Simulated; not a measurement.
# SiC: levels of theory, part 2 of 4

Aim: for SiC, compare levels of theory.

DFT LDA, scalar-relativistic, plane waves, PAW, and further levels as typed in the inputs. The steps go on from the part before.

**3. Relaxing cell and atoms: PBE**

Contents of input.yaml:

```yaml
crystal:
  lattice:
    - [3.0756941497, 0.0, 0.0]
    - [-1.5378470748, 2.6636292679, 0.0]
    - [0.0, 0.0, 10.07064648]
  atoms:
    - { symbol: Si, position: [0.6666666667, 0.3333333333, 0.93784198] }
    - { symbol: Si, position: [0.3333333333, 0.6666666667, 0.43784198] }
    - { symbol: Si, position: [0.0, 0.0, 0.68789438] }
    - { symbol: Si, position: [0.0, 0.0, 0.18789438] }
    - { symbol: C, position: [0.6666666667, 0.3333333333, 0.74980259] }
    - { symbol: C, position: [0.3333333333, 0.6666666667, 0.24980259] }
    - { symbol: C, position: [0.0, 0.0, 0.50046005] }
    - { symbol: C, position: [0.0, 0.0, 0.00046005] }
scf:
  occupations: { method: fixed }
output:
  forces: true
  stress: true
  eigenvalues: true
kpoints:
  mp_grid: { grid: [14, 14, 4] }
hamiltonian:
  xc: pbe
relax:
  f_tol: 0.003
  max_steps: 80
  cell: { stress_tol: 0.03 }
```

The run is started by

```bash
dft run input.yaml --threads 4 --pin off --max-ram 16384MiB --backend cpu --events-out ev --progress --plain --runs-dir out
```

Log:

```text
Warning: RAYON_NUM_THREADS=4 ignored (pool sized by the plan → 4); use --threads N
Engine: dft, x86_64-unknown-linux-gnu
Pseudopotentials: kind: paw
Pseudopotential: Si, paw, valence charge 4, recommended cutoff 420 eV (normal), Si.paw
Pseudopotential: C, paw, valence charge 4, recommended cutoff 420 eV (normal), C.paw
Functional definition: PBE
  parameter kappa = 0.804
  parameter beta = 0.06672455060314922
  exchange = pbe_x(kappa = kappa, mu = beta*pi^2/3)
  correlation = pbe_c(beta = beta)
Crystal: 8 atoms, lattice volume = 82.504 Å³
Basis set: ecut = 420 eV, 1605 PW (Γ), exchange–correlation on 48×48×144 points (8 copies of the dense FFT grid, shifted against one another)
Bands: 24, of which v1, the nominal top of the filled ones, is band 16 counted from 1 (15 counted from 0)
Symmetry: 12 space group operations
Space group: P63mc (ITA 186), of the structure as read, at distance tolerance 4.4e-5 Å
k-points: 72 of 784 (time reversal used)
Non-local potential: Si, projectors of the file, l = 0: 2, l = 1: 2, l = 2: 2
Non-local potential: C, projectors of the file, l = 0: 2, l = 1: 2, l = 2: 1
PAW form: soft (Blöchl's): semilocal exchange-correlation on the pseudo side does not see the compensation charge
PAW one-centre angular grid: Si, 110 points (default); XC on 64 Gauss nodes
PAW one-centre angular grid: C, 110 points (default); XC on 64 Gauss nodes
Initial density: superposition of atomic densities (neutral atoms: chi_scale 0, normalization atom), corrected by the library's trained network
Initial wavefunctions: pseudopotential atomic-orbital guess
Functional: x = pbe(κ = 0.804, μ = 0.2195149727645171), c = pbe(β = 0.06672455060314922)
SCF iter   1: F=—  HF=-3548.628686 eV  |F-HF|=—  |Δ(HF+E_count)|=         —  Δρ=2.67e-3  dr2=6.31e-3  ethr=1.77e-3  ⟨swp⟩=4.3  Hψ=7776  notcnv=0  defer=418
preconditioner: auto → none  [insulator: Δε(μ)=2.199 eV  Ē_g=11.963 eV  n_scr=6 (ndim 8)  ℏωp=23.1 eV  f_vac=0.000  ε∞_Penn≈4.7]
SCF iter   2: F=—  HF=-3548.628524 eV  |F-HF|=—  |Δ(HF+E_count)|=   1.62e-4  Δρ=9.99e-4  dr2=5.19e-4  ethr=1.97e-5  ⟨swp⟩=2.4  Hψ=3541  notcnv=0  defer=432
SCF iter   3: F=—  HF=-3548.628584 eV  |F-HF|=—  |Δ(HF+E_count)|=   5.98e-5  Δρ=4.32e-4  dr2=6.63e-5  ethr=1.62e-6  ⟨swp⟩=2.0  Hψ=2506  notcnv=0  defer=432
SCF iter   4: F=—  HF=-3548.628608 eV  |F-HF|=—  |Δ(HF+E_count)|=   2.38e-5  Δρ=1.66e-4  dr2=2.43e-5  ethr=2.07e-7  ⟨swp⟩=2.0  Hψ=2626  notcnv=0  defer=393
SCF iter   5: F=—  HF=-3548.628609 eV  |F-HF|=—  |Δ(HF+E_count)|=   1.16e-6  Δρ=3.38e-5  dr2=4.81e-7  ethr=7.61e-8  ⟨swp⟩=2.1  Hψ=2386  notcnv=0  defer=420
SCF iter   6: F=-3548.628610 eV  HF=-3548.628610 eV  |F-HF|=1.94e-8  |Δ(HF+E_count)|=   9.31e-7  Δρ=8.51e-6  dr2=6.31e-8  ethr=3.13e-10  ⟨swp⟩=11.8  Hψ=10365  notcnv=0
SCF 1 converged in 6 iterations: F = -3548.628610 eV  dr2 = 6.31e-8
relax step   1: F+E_penalty+E_count = -3548.62860981 eV  Δ(F+E_penalty+E_count) = +0.000e0 eV  max|allowed force component| = 6.293e-3 eV/Å  Δτ_max = 0.0000 Å  P = +3.921 GPa  Ω = 82.504 Å³  (6 SCF iters, dr2 threshold 1.00e-7 eV, accepted)
Crystal: 8 atoms, lattice volume = 83.284 Å³
Initial density: handed on by an earlier stage of this run
Initial wavefunctions: those handed on with the density
iter 1 solved again at ethr=1.84e-5 eV; its pass at ethr=3.10e-3 eV (dr2=5.88e-3 eV) is discarded
SCF iter   1: F=—  HF=-3548.642914 eV  |F-HF|=—  |Δ(HF+E_count)|=         —  Δρ=2.34e-3  dr2=5.64e-3  ethr=1.84e-5  ⟨swp⟩=2.0  Hψ=6480  notcnv=0  defer=432
preconditioner: auto → none  [insulator: Δε(μ)=2.201 eV  Ē_g=11.887 eV  n_scr=6 (ndim 8)  ℏωp=23.0 eV  f_vac=0.000  ε∞_Penn≈4.7]
SCF iter   2: F=—  HF=-3548.641220 eV  |F-HF|=—  |Δ(HF+E_count)|=   1.69e-3  Δρ=5.78e-4  dr2=2.28e-4  ethr=1.76e-5  ⟨swp⟩=2.0  Hψ=2803  notcnv=0  defer=432
SCF iter   3: F=—  HF=-3548.641056 eV  |F-HF|=—  |Δ(HF+E_count)|=   1.64e-4  Δρ=1.76e-4  dr2=2.30e-5  ethr=7.12e-7  ⟨swp⟩=2.0  Hψ=2519  notcnv=0  defer=242
SCF iter   4: F=-3548.641055 eV  HF=-3548.641055 eV  |F-HF|=7.29e-8  |Δ(HF+E_count)|=   1.14e-6  Δρ=2.51e-5  dr2=4.63e-7  ethr=2.50e-9  ⟨swp⟩=8.2  Hψ=11182  notcnv=0
SCF 2 converged in 4 iterations: F = -3548.641055 eV  dr2 = 4.63e-7
relax step   2: F+E_penalty+E_count = -3548.64105526 eV  Δ(F+E_penalty+E_count) = -1.245e-2 eV  max|allowed force component| = 5.274e-3 eV/Å  Δτ_max = 0.0002 Å  P = +1.779 GPa  Ω = 83.284 Å³  energy of the carried Pulay correction = -1.401e-3 eV  (4 SCF iters, dr2 threshold 8.00e-7 eV, accepted)
Crystal: 8 atoms, lattice volume = 83.945 Å³
Basis set: ecut = 420 eV, 1629 PW (Γ), exchange–correlation on 48×48×144 points (8 copies of the dense FFT grid, shifted against one another)
iter 1 solved again at ethr=1.30e-5 eV; its pass at ethr=3.10e-3 eV (dr2=4.17e-3 eV) is discarded
SCF iter   1: F=—  HF=-3548.644950 eV  |F-HF|=—  |Δ(HF+E_count)|=         —  Δρ=1.95e-3  dr2=3.99e-3  ethr=1.30e-5  ⟨swp⟩=2.0  Hψ=6480  notcnv=0  defer=432
preconditioner: auto → none  [insulator: Δε(μ)=2.201 eV  Ē_g=11.832 eV  n_scr=6 (ndim 8)  ℏωp=22.9 eV  f_vac=0.000  ε∞_Penn≈4.8]
SCF iter   2: F=—  HF=-3548.643762 eV  |F-HF|=—  |Δ(HF+E_count)|=   1.19e-3  Δρ=4.96e-4  dr2=1.69e-4  ethr=1.25e-5  ⟨swp⟩=2.0  Hψ=2802  notcnv=0  defer=432
SCF iter   3: F=—  HF=-3548.643605 eV  |F-HF|=—  |Δ(HF+E_count)|=   1.57e-4  Δρ=1.53e-4  dr2=1.75e-5  ethr=5.28e-7  ⟨swp⟩=2.0  Hψ=2518  notcnv=0  defer=221
SCF iter   4: F=-3548.643605 eV  HF=-3548.643604 eV  |F-HF|=1.03e-7  |Δ(HF+E_count)|=   3.42e-7  Δρ=2.25e-5  dr2=3.22e-7  ethr=2.50e-9  ⟨swp⟩=8.0  Hψ=11051  notcnv=0
SCF 3 converged in 4 iterations: F = -3548.643605 eV  dr2 = 3.22e-7
relax step   3: F+E_penalty+E_count = -3548.64360451 eV  Δ(F+E_penalty+E_count) = -2.549e-3 eV  max|allowed force component| = 1.286e-3 eV/Å  Δτ_max = 0.0002 Å  P = +0.039 GPa  Ω = 83.945 Å³  energy of the carried Pulay correction = -2.577e-3 eV  (4 SCF iters, dr2 threshold 8.00e-7 eV, accepted)
Crystal: 8 atoms, lattice volume = 83.960 Å³
iter 1 solved again at ethr=7.67e-8 eV; its pass at ethr=3.10e-3 eV (dr2=2.45e-5 eV) is discarded
SCF iter   1: F=—  HF=-3548.643678 eV  |F-HF|=—  |Δ(HF+E_count)|=         —  Δρ=1.45e-4  dr2=2.78e-5  ethr=7.67e-8  ⟨swp⟩=2.3  Hψ=7097  notcnv=0  defer=212
preconditioner: auto → none  [insulator: Δε(μ)=2.224 eV  Ē_g=11.840 eV  n_scr=6 (ndim 8)  ℏωp=22.9 eV  f_vac=0.000  ε∞_Penn≈4.7]
SCF iter   2: F=—  HF=-3548.643564 eV  |F-HF|=—  |Δ(HF+E_count)|=   1.14e-4  Δρ=6.27e-5  dr2=8.16e-6  ethr=7.67e-8  ⟨swp⟩=2.0  Hψ=2369  notcnv=0  defer=208
SCF iter   3: F=—  HF=-3548.643562 eV  |F-HF|=—  |Δ(HF+E_count)|=   2.59e-6  Δρ=3.28e-5  dr2=5.12e-7  ethr=2.55e-8  ⟨swp⟩=2.0  Hψ=2295  notcnv=0  defer=208
SCF iter   4: F=—  HF=-3548.643562 eV  |F-HF|=—  |Δ(HF+E_count)|=   2.73e-8  Δρ=8.66e-6  dr2=5.15e-8  ethr=1.60e-9  ⟨swp⟩=2.3  Hψ=2541  notcnv=0  defer=208
SCF iter   5: F=-3548.643562 eV  HF=-3548.643562 eV  |F-HF|=1.37e-9  |Δ(HF+E_count)|=   1.79e-9  Δρ=2.82e-6  dr2=3.15e-9  ethr=5.07e-11  ⟨swp⟩=8.8  Hψ=9628  notcnv=0
SCF 4 converged in 5 iterations: F = -3548.643562 eV  dr2 = 3.15e-9
relax step   4: F+E_penalty+E_count = -3548.64356184 eV  Δ(F+E_penalty+E_count) = +4.267e-5 eV  max|allowed force component| = 1.832e-2 eV/Å  Δτ_max = 0.0008 Å  P = -0.001 GPa  Ω = 83.960 Å³  energy of the carried Pulay correction = -2.604e-3 eV  (5 SCF iters, dr2 threshold 1.62e-8 eV, rejected (line search))
Crystal: 8 atoms, lattice volume = 83.958 Å³
iter 1 solved again at ethr=5.47e-8 eV; its pass at ethr=3.10e-3 eV (dr2=1.75e-5 eV) is discarded
SCF iter   1: F=—  HF=-3548.643704 eV  |F-HF|=—  |Δ(HF+E_count)|=         —  Δρ=1.16e-4  dr2=1.94e-5  ethr=5.47e-8  ⟨swp⟩=1.1  Hψ=6428  notcnv=0  defer=209
preconditioner: auto → none  [insulator: Δε(μ)=2.224 eV  Ē_g=11.841 eV  n_scr=6 (ndim 8)  ℏωp=22.9 eV  f_vac=0.000  ε∞_Penn≈4.7]
SCF iter   2: F=—  HF=-3548.643591 eV  |F-HF|=—  |Δ(HF+E_count)|=   1.13e-4  Δρ=4.93e-5  dr2=6.06e-6  ethr=5.47e-8  ⟨swp⟩=2.0  Hψ=2350  notcnv=0  defer=208
SCF iter   3: F=—  HF=-3548.643590 eV  |F-HF|=—  |Δ(HF+E_count)|=   7.53e-7  Δρ=2.60e-5  dr2=3.05e-7  ethr=1.89e-8  ⟨swp⟩=2.0  Hψ=2296  notcnv=0  defer=208
SCF iter   4: F=—  HF=-3548.643589 eV  |F-HF|=—  |Δ(HF+E_count)|=   1.08e-6  Δρ=6.42e-6  dr2=3.61e-8  ethr=9.54e-10  ⟨swp⟩=2.3  Hψ=2555  notcnv=0  defer=208
SCF iter   5: F=—  HF=-3548.643589 eV  |F-HF|=—  |Δ(HF+E_count)|=   7.67e-9  Δρ=2.21e-6  dr2=1.51e-9  ethr=1.13e-10  ⟨swp⟩=2.2  Hψ=2427  notcnv=0  defer=208
SCF iter   6: F=—  HF=-3548.643589 eV  |F-HF|=—  |Δ(HF+E_count)|=  4.42e-10  Δρ=3.91e-7  dr2=7.22e-11  ethr=4.72e-12  ⟨swp⟩=2.3  Hψ=2680  notcnv=0  defer=208
SCF iter   7: F=-3548.643589 eV  HF=-3548.643589 eV  |F-HF|=9.09e-13  |Δ(HF+E_count)|=  8.19e-12  Δρ=9.34e-8  dr2=5.01e-12  ethr=1.00e-12  ⟨swp⟩=9.4  Hψ=10293  notcnv=0
SCF 5 converged in 7 iterations: F = -3548.643589 eV  dr2 = 5.01e-12
relax step   5: F+E_penalty+E_count = -3548.64358888 eV  Δ(F+E_penalty+E_count) = +1.563e-5 eV  max|allowed force component| = 4.862e-4 eV/Å  Δτ_max = 0.0001 Å  P = +0.006 GPa  Ω = 83.958 Å³  energy of the carried Pulay correction = -2.600e-3 eV  (7 SCF iters, accepted)
Initial wavefunctions: pseudopotential atomic-orbital guess (no wavefunctions were taken with the density)
iter 1 solved again at ethr=6.91e-8 eV; its pass at ethr=3.10e-3 eV (dr2=2.21e-5 eV) is discarded
SCF iter   1: F=—  HF=-3548.646584 eV  |F-HF|=—  |Δ(HF+E_count)|=         —  Δρ=8.28e-5  dr2=9.19e-7  ethr=6.91e-8  ⟨swp⟩=3.0  Hψ=12370  notcnv=0  defer=432
preconditioner: auto → none  [insulator: Δε(μ)=2.224 eV  Ē_g=11.846 eV  n_scr=6 (ndim 8)  ℏωp=22.9 eV  f_vac=0.000  ε∞_Penn≈4.7]
SCF iter   2: F=—  HF=-3548.646477 eV  |F-HF|=—  |Δ(HF+E_count)|=   1.07e-4  Δρ=4.09e-5  dr2=1.95e-7  ethr=2.87e-9  ⟨swp⟩=2.0  Hψ=2670  notcnv=0  defer=419
SCF iter   3: F=—  HF=-3548.646477 eV  |F-HF|=—  |Δ(HF+E_count)|=   6.30e-7  Δρ=1.26e-5  dr2=3.00e-8  ethr=6.09e-10  ⟨swp⟩=2.1  Hψ=2438  notcnv=0  defer=419
SCF iter   4: F=—  HF=-3548.646477 eV  |F-HF|=—  |Δ(HF+E_count)|=   5.42e-8  Δρ=9.45e-7  dr2=2.60e-10  ethr=9.37e-11  ⟨swp⟩=2.0  Hψ=2669  notcnv=0  defer=419
SCF iter   5: F=—  HF=-3548.646477 eV  |F-HF|=—  |Δ(HF+E_count)|=  1.83e-10  Δρ=3.43e-7  dr2=4.16e-11  ethr=1.00e-12  ⟨swp⟩=13.2  Hψ=11630  notcnv=0
SCF iter   6: F=—  HF=-3548.646477 eV  |F-HF|=—  |Δ(HF+E_count)|=  3.82e-11  Δρ=1.69e-7  dr2=3.68e-11  ethr=1.00e-12  ⟨swp⟩=6.0  Hψ=7241  notcnv=0
SCF iter   7: F=-3548.646477 eV  HF=-3548.646477 eV  |F-HF|=0.00e0  |Δ(HF+E_count)|=  7.28e-12  Δρ=2.33e-8  dr2=2.61e-13  ethr=1.00e-12  ⟨swp⟩=5.0  Hψ=7411  notcnv=0
SCF 6 converged in 7 iterations: F = -3548.646477 eV  dr2 = 2.61e-13
relax step   6: F+E_penalty+E_count = -3548.64647739 eV  Δ(F+E_penalty+E_count) = -2.889e-3 eV  max|allowed force component| = 4.788e-4 eV/Å  Δτ_max = 0.0000 Å  P = +0.062 GPa  Ω = 83.958 Å³  stress off target by 6.87e-2 GPa  SCF on the basis re-selected at this cell (its energy is not comparable with the rows above)  (7 SCF iters)
basis re-selected at this cell: Δ(F+E_penalty+E_count) = -2.889e-3 eV, ΔP = +0.056 GPa vs the last step (what re-selecting the basis moved, of the pressure what is left beyond the Pulay correction that the steps carried, after the strain that the cell walked since its last selection, with what the two solves' SCF thresholds leave and, on support functions, any second-order correction that the steps lacked; it is no measure of the basis error at this ecutwfc). This SCF's stress stands 6.87e-2 GPa from its target on what of the cell is left free (relax.cell.stress_tol is 3.00e-2 GPa) and its largest allowed force component is 4.79e-4 eV/Å (relax.f_tol is 3.00e-3 eV/Å): not within both, so this SCF does not close the relaxation
Crystal: 8 atoms, lattice volume = 83.982 Å³
iter 1 solved again at ethr=1.66e-8 eV; its pass at ethr=3.10e-3 eV (dr2=5.32e-6 eV) is discarded
SCF iter   1: F=—  HF=-3548.646549 eV  |F-HF|=—  |Δ(HF+E_count)|=         —  Δρ=7.02e-5  dr2=5.09e-6  ethr=1.66e-8  ⟨swp⟩=1.0  Hψ=6336  notcnv=0
preconditioner: auto → none  [insulator: Δε(μ)=2.223 eV  Ē_g=11.838 eV  n_scr=6 (ndim 8)  ℏωp=22.9 eV  f_vac=0.000  ε∞_Penn≈4.7]
SCF iter   2: F=—  HF=-3548.646440 eV  |F-HF|=—  |Δ(HF+E_count)|=   1.09e-4  Δρ=1.85e-5  dr2=2.32e-7  ethr=1.59e-8  ⟨swp⟩=2.0  Hψ=2662  notcnv=0
SCF iter   3: F=—  HF=-3548.646440 eV  |F-HF|=—  |Δ(HF+E_count)|=   6.52e-8  Δρ=5.80e-6  dr2=2.38e-8  ethr=3.69e-11  ⟨swp⟩=7.3  Hψ=9265  notcnv=0
SCF iter   4: F=-3548.646440 eV  HF=-3548.646440 eV  |F-HF|=3.73e-11  |Δ(HF+E_count)|=   1.75e-9  Δρ=7.68e-7  dr2=3.95e-10  ethr=3.69e-11  ⟨swp⟩=4.0  Hψ=5379  notcnv=0
SCF 7 converged in 4 iterations: F = -3548.646440 eV  dr2 = 3.95e-10
relax step   7: F+E_penalty+E_count = -3548.64643962 eV  Δ(F+E_penalty+E_count) = +3.777e-5 eV  max|allowed force component| = 7.530e-5 eV/Å  Δτ_max = 0.0000 Å  P = +0.001 GPa  Ω = 83.982 Å³  energy of the carried Pulay correction = -4.258e-5 eV  (4 SCF iters, dr2 threshold 1.18e-8 eV, accepted)
iter 1 solved again at ethr=6.88e-8 eV; its pass at ethr=3.10e-3 eV (dr2=2.20e-5 eV) is discarded
SCF iter   1: F=—  HF=-3548.646550 eV  |F-HF|=—  |Δ(HF+E_count)|=         —  Δρ=4.12e-6  dr2=6.30e-9  ethr=6.88e-8  ⟨swp⟩=3.0  Hψ=12372  notcnv=0  defer=432
preconditioner: auto → none  [insulator: Δε(μ)=2.224 eV  Ē_g=11.844 eV  n_scr=6 (ndim 8)  ℏωp=22.9 eV  f_vac=0.000  ε∞_Penn≈4.7]
SCF iter   2: F=—  HF=-3548.646441 eV  |F-HF|=—  |Δ(HF+E_count)|=   1.09e-4  Δρ=2.16e-6  dr2=2.01e-9  ethr=1.97e-11  ⟨swp⟩=3.1  Hψ=3732  notcnv=0  defer=419
SCF iter   3: F=—  HF=-3548.646441 eV  |F-HF|=—  |Δ(HF+E_count)|=  1.37e-10  Δρ=1.39e-6  dr2=7.51e-10  ethr=6.27e-12  ⟨swp⟩=1.0  Hψ=1520  notcnv=0  defer=419
SCF iter   4: F=—  HF=-3548.646441 eV  |F-HF|=—  |Δ(HF+E_count)|=  5.37e-11  Δρ=3.57e-7  dr2=8.01e-11  ethr=2.35e-12  ⟨swp⟩=2.1  Hψ=2647  notcnv=0  defer=419
SCF iter   5: F=-3548.646441 eV  HF=-3548.646441 eV  |F-HF|=8.64e-12  |Δ(HF+E_count)|=  9.09e-13  Δρ=1.10e-7  dr2=1.20e-11  ethr=1.00e-12  ⟨swp⟩=13.0  Hψ=11488  notcnv=0
SCF 8 converged in 5 iterations: F = -3548.646441 eV  dr2 = 1.20e-11
relax step   8: F+E_penalty+E_count = -3548.64644073 eV  Δ(F+E_penalty+E_count) = -1.114e-6 eV  max|allowed force component| = 6.826e-5 eV/Å  Δτ_max = 0.0000 Å  P = +0.001 GPa  Ω = 83.982 Å³  stress off target by 1.08e-3 GPa  SCF on the basis re-selected at this cell (its energy is not comparable with the rows above)  (5 SCF iters)
basis re-selected at this cell: Δ(F+E_penalty+E_count) = -1.114e-6 eV, ΔP = +0.000 GPa vs the last step (what re-selecting the basis moved, of the pressure what is left beyond the Pulay correction that the steps carried, after the strain that the cell walked since its last selection, with what the two solves' SCF thresholds leave and, on support functions, any second-order correction that the steps lacked; it is no measure of the basis error at this ecutwfc). This SCF's stress stands 1.08e-3 GPa from its target on what of the cell is left free (relax.cell.stress_tol is 3.00e-2 GPa) and its largest allowed force component is 6.83e-5 eV/Å (relax.f_tol is 3.00e-3 eV/Å): within both
SCF converged after 5 iterations
Free energy (F): -3548.646441 eV
Harris-Foulkes:  -3548.646441 eV  (|F-HF|=8.64e-12)
Internal energy: -3548.646441 eV  (E = F + TS)
E sigma→0 (E₀):  -3548.646441 eV
Fermi energy:    9.363269 eV
--- Per-component energies (eV) ---
  E_band       = 110.128759
  E_kinetic    = 539.774040
  E_local      = -422.787629  (includes V_loc(G=0)·N_el)
  E_nonlocal   = 206.616882
  E_hartree    = 129.636262
  E_xc         = -421.022890
  E_vxc        = -436.195616  (∫ρ·V_xc dr)
  E_paw        = -2448.067448  (= ΣΔE_a)
  E_vpaw       = -36.551485  (= ΣTr[D̂ρ^β])
  E_aug_tail   = 0.000048  (compensation charges beyond the density's cutoff)
  E_ewald      = -1132.795706
  E_smearing   = -0.000000  (= −TS)
  E_closure    = 0.000000  (closes the sum)
  Σ components = -3548.646441   (vs F -3548.646441, Δ=0.00e0)
--- Forces (eV/Å), atoms counted from 1 ---
  atom   1  Si     0.00000000     0.00000000    -0.00006774
  atom   2  Si     0.00000000    -0.00000000    -0.00006774
  atom   3  Si    -0.00000000    -0.00000000    -0.00001991
  atom   4  Si     0.00000000     0.00000000    -0.00001991
  atom   5  C      0.00000000     0.00000000     0.00006568
  atom   6  C     -0.00000000    -0.00000000     0.00006568
  atom   7  C      0.00000000     0.00000000     0.00002405
  atom   8  C     -0.00000000    -0.00000000     0.00002405
  max |Σ_I F_I| component: 4.17e-6 eV/Å
--- Stress (GPa, compression-positive) ---
        0.001084       0.000000      -0.000000
       -0.000000       0.001084      -0.000000
       -0.000000      -0.000000       0.000757
  P = ⅓ Tr σ = 0.0010 GPa (0.010 kbar)
--- Band table (eV; the first three rows and the last of 72) ---
  k-point 0: bands = ["-6.0023", "-4.8392", "-4.8032", "-2.4901", "0.8354", "5.0103", "5.0502", "8.1826", "8.1826", "8.6416", "8.6416", "8.7816", "8.7816", "9.3128", "9.3633", "9.3633", "14.3188", "14.8984", "15.4647", "15.5369", "16.2451", "16.2451", "16.2941", "16.2941"]
  k-point 1: bands = ["-5.9267", "-5.3301", "-4.1926", "-2.8140", "1.2820", "3.6143", "6.4725", "8.2191", "8.2191", "8.4889", "8.4889", "8.8847", "8.9516", "8.9516", "9.3081", "9.3081", "14.3729", "14.7493", "15.7204", "15.7314", "16.2901", "16.2901", "16.3204", "16.3204"]
  k-point 2: bands = ["-5.7013", "-5.7013", "-3.4858", "-3.4858", "2.3174", "2.3174", "7.8248", "7.8248", "8.3252", "8.3252", "8.3252", "8.3252", "9.1576", "9.1576", "9.1576", "9.1576", "14.5272", "14.5272", "15.9660", "15.9660", "16.3446", "16.3446", "16.3446", "16.3446"]
  k-point 71: bands = ["-1.6610", "-1.6610", "-1.2799", "-1.2799", "2.0218", "2.0218", "2.3299", "2.3299", "3.7631", "3.7631", "4.5694", "4.5694", "6.4990", "6.4990", "7.0547", "7.0547", "12.6544", "12.6544", "15.8292", "15.8292", "16.0572", "16.0572", "17.9339", "17.9339"]
--- Relaxed structure (6 steps of the walk, 5 accepted, 2 SCFs on fresh bases) ---
  F+E_penalty+E_count = -3548.64644073 eV   max|allowed force component| = 6.826e-5 eV/Å   (the final SCF, on the basis selected at the relaxed cell)
  cell:  # Å, volume = 83.9820 Å³
    - [3.094115620373992, -2.904037919344031e-11, 1.802013687315994e-18]
    - [-1.5470578101618464, 2.6795827295046455, -1.0090569350843398e-18]
    - [5.9002754870401175e-18, -4.085156617495195e-19, 10.129366010508912]
  atoms:
    - { symbol: Si, position: [0.6666666666666669, 0.33333333333333337, 0.9378444826913337] }
    - { symbol: Si, position: [0.33333333333333337, 0.6666666666666669, 0.4378444826913338] }
    - { symbol: Si, position: [9.72616278360296e-22, 9.725946219155541e-33, 0.6878997311496375] }
    - { symbol: Si, position: [9.726162783607293e-22, 1.1188449270674598e-32, 0.18789973114963762] }
    - { symbol: C, position: [0.6666666666666669, 0.33333333333333337, 0.7498071185046515] }
    - { symbol: C, position: [0.33333333333333337, 0.6666666666666669, 0.24980711850465137] }
    - { symbol: C, position: [-2.2505950557569834e-21, -2.4013938994078347e-32, 0.5004476676543772] }
    - { symbol: C, position: [-2.250595055756955e-21, -2.461147803743184e-32, 0.0004476676543771415] }
```

Run time: 33 s. Hardware: 4 threads of Intel Xeon Platinum 8488C (Sapphire Rapids), shared host; peak memory 0.46 GiB.

The steps of the relaxation:

```
step  energy from step 1 (eV/cell)  largest force component (eV/Å)  pressure (GPa)  volume (Å³)
   1                        0.0000                          0.0063            3.92        82.50
   2                       -0.0124                          0.0053            1.78        83.28
   3                       -0.0150                          0.0013            0.04        83.95
   4                       -0.0150                          0.0183            0.00        83.96
   5                       -0.0150                          0.0005            0.01        83.96
   6                       -0.0179                          0.0005            0.06        83.96
   7                       -0.0178                          0.0001            0.00        83.98
   8                       -0.0178                          0.0001            0.00        83.98
```

Step 1 is the start. Steps 6, 8 each repeat the geometry before them on a plane-wave basis chosen anew, so the energy can jump there without any move. Step 4 was tried and not accepted.

|  | before | after | change |
| --- | --- | --- | --- |
| a (Å) | 3.076 | 3.094 | +0.6 % |
| b (Å) | 3.076 | 3.094 | +0.6 % |
| c (Å) | 10.071 | 10.129 | +0.6 % |
| volume (Å³/atom) | 10.31 | 10.50 | +1.8 % |
| shortest distance (Å) | 1.882 | 1.893 | +0.6 % |
| space group (0.01 Å) | P6_3mc | P6_3mc | same |

The run keeps the 12 symmetry operations of the start, so it could not have lowered the symmetry.

[end of part 2 of 4]
